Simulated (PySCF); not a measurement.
# CH2F2: geometry, coupled-cluster ionisations and excitations

What coupled-cluster ionisations and excitations should CH2F2 (`FCF`) show?

Computed with PySCF 2.14.0, with density-fitted response routines of our own, on a single molecule in the gas phase. Atoms are numbered from 0 throughout.

**What is known from experiment.**

Difluoromethane is a near-prolate asymmetric top, and its rotational constants are A = 1.639, B = 0.354 and C = 0.309 cm⁻¹ [4]. Compiled values of the gas-phase electric dipole moment are 1.97 D [8], 1.978 D [9] and 6.54 × 10⁻³⁰ C m [7]; the last is an older value and, once converted, slightly below the other two.

Three ground-state vibrational wavenumbers come from an older compilation: 1508 cm⁻¹ for the CH₂ deformation ν₂, 1079 cm⁻¹ for the C–F stretch ν₃ and 532 cm⁻¹ for the CF₂ deformation ν₄ [12]. The ν₃ value is unusual, since this fundamental is normally placed near 1110 cm⁻¹.

The standard enthalpy of formation of the gas is given as −452.2 kJ/mol [5] and −452.3 kJ/mol [6]. An older compiled value, −106.3 kcal/mol [2], is less negative by about 7 kJ/mol. The atomization enthalpy of 420.1 kcal/mol [2] probably rests on that older value and would then be slightly too low. A static calculation leaves out the zero-point energy, roughly 20 kcal/mol, and so gives a larger atomization energy than the measured enthalpy.

The first ionisation energy is 12.71 eV [10]. Dissociative photoionization to CHF₂⁺ and a hydrogen atom has a 0 K onset of 13.060 ± 0.015 eV [1]. The C 1s binding energy, from X-ray photoelectron spectroscopy of the gas, is 296.4 ± 0.2 eV [3].

In the vacuum-ultraviolet absorption spectrum, the first band is centred on 9.28 eV, a value quoted from earlier work that compared absorption with fluorescence [11]. The second band, recorded with synchrotron radiation on commercial gas at room temperature, is most intense at 10.285 eV, above its apparent onset; it is assigned to a Rydberg state with n = 3, whereas the first band is described as largely valence in character [11]. In a reanalysed earlier spectrum, a peak at 11.732 eV is assigned, with the help of a calculation, to the 3¹B₁ valence state, which accounts for some of the peaks in the third band but not for its whole range [11]. The most intense band of the spectrum, also from earlier data, is about 2 eV wide with a broad maximum near 15.7 eV; it overlaps the band before it and is held to contain both valence and Rydberg states, so the maximum is not the energy of a single transition [11].

Sources

[1] a printed reference work, on dissociative photoionization thermochemistry of fluorinated ethenes
[2] a printed reference work, on atomization energies and formation heats of organic molecules
[3] a printed reference work, on core-level binding energies of small gas molecules
[4] a printed reference work, on rotational constants, vibrational frequencies and rotation barriers of molecules
[5] a printed reference work, on standard thermodynamic properties of carbon compounds
[6] a printed reference work, on standard thermodynamic properties of chemical substances
[7] a printed reference work, on molecular polarisabilities and hyperpolarisabilities of small molecules
[8] a printed reference work, on gas-phase electric dipole moments of small molecules
[9] a printed reference work, on electric dipole moments of small molecules
[10] a printed reference work, on gas-phase proton affinities and ionisation energies
[11] "The valence and Rydberg states of difluoromethane: A combined experimental vacuum ultraviolet spectrum absorption and theoretical study by ab initio configuration interaction and density functional computations" (2023, arXiv:2307.13354)
[12] a printed reference work, on photoelectron spectra of fluoromethanes and halogenated ethane

This is context; the session makes no direct comparison.

**1. Starting geometry**

5 atoms, charge 0, multiplicity 1; geometry from: GFN2-xTB.

Bonds of the start (Å): F0–C1 1.34, C1–F2 1.34, C1–H3 1.10, C1–H4 1.10.

**2. Relaxing the molecule at PBE0-D3(BJ)/def2-TZVP**

The job: settings as JSON, then the geometry in Å.

```
{"job": {"xc": "PBE0", "basis": "def2-TZVP", "d3": "d3bj", "grid": 2, "kind": "geom"}, "charge": 0, "multiplicity": 1}
F     -1.081440    -0.266320    -0.017430
C     -0.015740     0.549030     0.059240
F      1.094770    -0.202760    -0.033180
H     -0.023170     1.051460     1.036130
H     -0.042180     1.247730    -0.788070
```

Standard output:

```text
step   0  E = -238.85543552  max force = 0.006929
step   1  E = -238.85555830  max force = 0.003169
step   2  E = -238.85557157  max force = 0.000283
optimisation converged
```

It took 4.8 s on 4 threads of Arm Neoverse V1, shared host.

Step by step:

| step | energy from step 0 (eV) | largest force component (eV/Å) |
| --- | --- | --- |
| 0 | 0.0000 | 0.3563 |
| 1 | -0.0033 | 0.1630 |
| 2 | -0.0037 | 0.0146 |

Close pairs (by a distance rule), those that changed most:

| bond | before (Å) | after (Å) | change (Å) |
| --- | --- | --- | --- |
| F0–C1 | 1.344 | 1.351 | +0.007 |
| C1–F2 | 1.344 | 1.351 | +0.007 |
| C1–H3 | 1.099 | 1.093 | -0.005 |
| C1–H4 | 1.099 | 1.093 | -0.005 |

The next job starts from the end point, and lists it.

| at the end point | value |
| --- | --- |
| point group (found at 0.08 Å tolerance) | C2v |
| rotational constants (GHz, main isotopes) | 49.824, 10.653, 9.318 |
| dipole moment (D) | 1.86 |

**3. EOM-CCSD: aug-cc-pVDZ**

The job: settings as JSON, then the geometry in Å.

```
{"job": {"kind": "eom", "basis": "aug-cc-pVDZ", "nip": 2, "nee": 6}, "charge": 0, "multiplicity": 1}
F     -1.091475    -0.264863    -0.015191
C     -0.015513     0.548996     0.058841
F      1.102623    -0.204457    -0.029639
H     -0.023058     1.055563     1.027605
H     -0.040336     1.243901    -0.784926
```

With the program's defaults for keys left out, this is: EOM-CCSD/aug-cc-pVDZ, vertical, frozen core, gas phase.

Standard output:

```text
E(HF) = -237.9317595442
E(MP2) = -238.4838510869
E(CCSD) = -238.5003734026
T1 diagnostic = 0.0131

EOM-IP-CCSD (eV)   Koopmans (eV)
  13.2129      14.5598
  15.1931      16.9414

EOM-EE-CCSD singlets (eV): 9.5022 10.1138 10.4231 10.5406 11.3546 11.5815

EOM-EE-CCSD triplets (eV): 9.2375 9.8210 10.1500
```

Run time: 2.1 min. Hardware: 4 threads of Arm Neoverse V1, shared host.

The ionised states, with their leading hole:

| hole | EOM-IP-CCSD (eV) | Koopmans (eV) | difference | one-hole weight |
| --- | --- | --- | --- | --- |
| HOMO | 13.21 | 14.56 | -1.35 | 0.96 |
| HOMO−1 | 15.19 | 16.94 | -1.75 | 0.95 |

Excited states (Hartree-Fock orbitals):

| state | eV | main excitations |
| --- | --- | --- |
| singlet 1 | 9.50 | HOMO→LUMO 0.74, HOMO→LUMO+5 0.18 |
| singlet 2 | 10.11 | HOMO→LUMO+2 0.72, HOMO→LUMO+11 0.20 |
| singlet 3 | 10.42 | HOMO→LUMO+3 0.78, HOMO→LUMO+12 0.10 |
| singlet 4 | 10.54 | HOMO→LUMO+1 0.79, HOMO→LUMO+4 0.14 |
| singlet 5 | 11.35 | HOMO−2→LUMO 0.59, HOMO−2→LUMO+5 0.15 |
| singlet 6 | 11.58 | HOMO−1→LUMO 0.51, HOMO−2→LUMO+2 0.23 |
| triplet 1 | 9.24 | HOMO→LUMO 0.67, HOMO→LUMO+5 0.22 |
| triplet 2 | 9.82 | HOMO→LUMO+2 0.63, HOMO→LUMO+11 0.28 |
| triplet 3 | 10.15 | HOMO→LUMO+1 0.62, HOMO→LUMO+4 0.14 |

**4. Summary of results**

```
                            quantity                   value
                         point group                     C2v
rotational constants (main isotopes)  49.82, 10.65, 9.32 GHz
    correlation energy, MP2 and CCSD       -15.02, -15.47 eV
                       T1 diagnostic                  0.0131
      first ionisation (EOM-IP-CCSD)                13.21 eV
        lowest singlet (EOM-EE-CCSD)                 9.50 eV
```

**Reading.** The optimisation took 2 steps and gained 0.004 eV; among the close pairs (by a distance rule), F0–C1 changed most, from 1.344 to 1.351 Å. MP2 recovers 97 % of the CCSD correlation energy. For the hole of the first ionisation, Koopmans' theorem lies 1.35 eV above EOM-IP-CCSD.
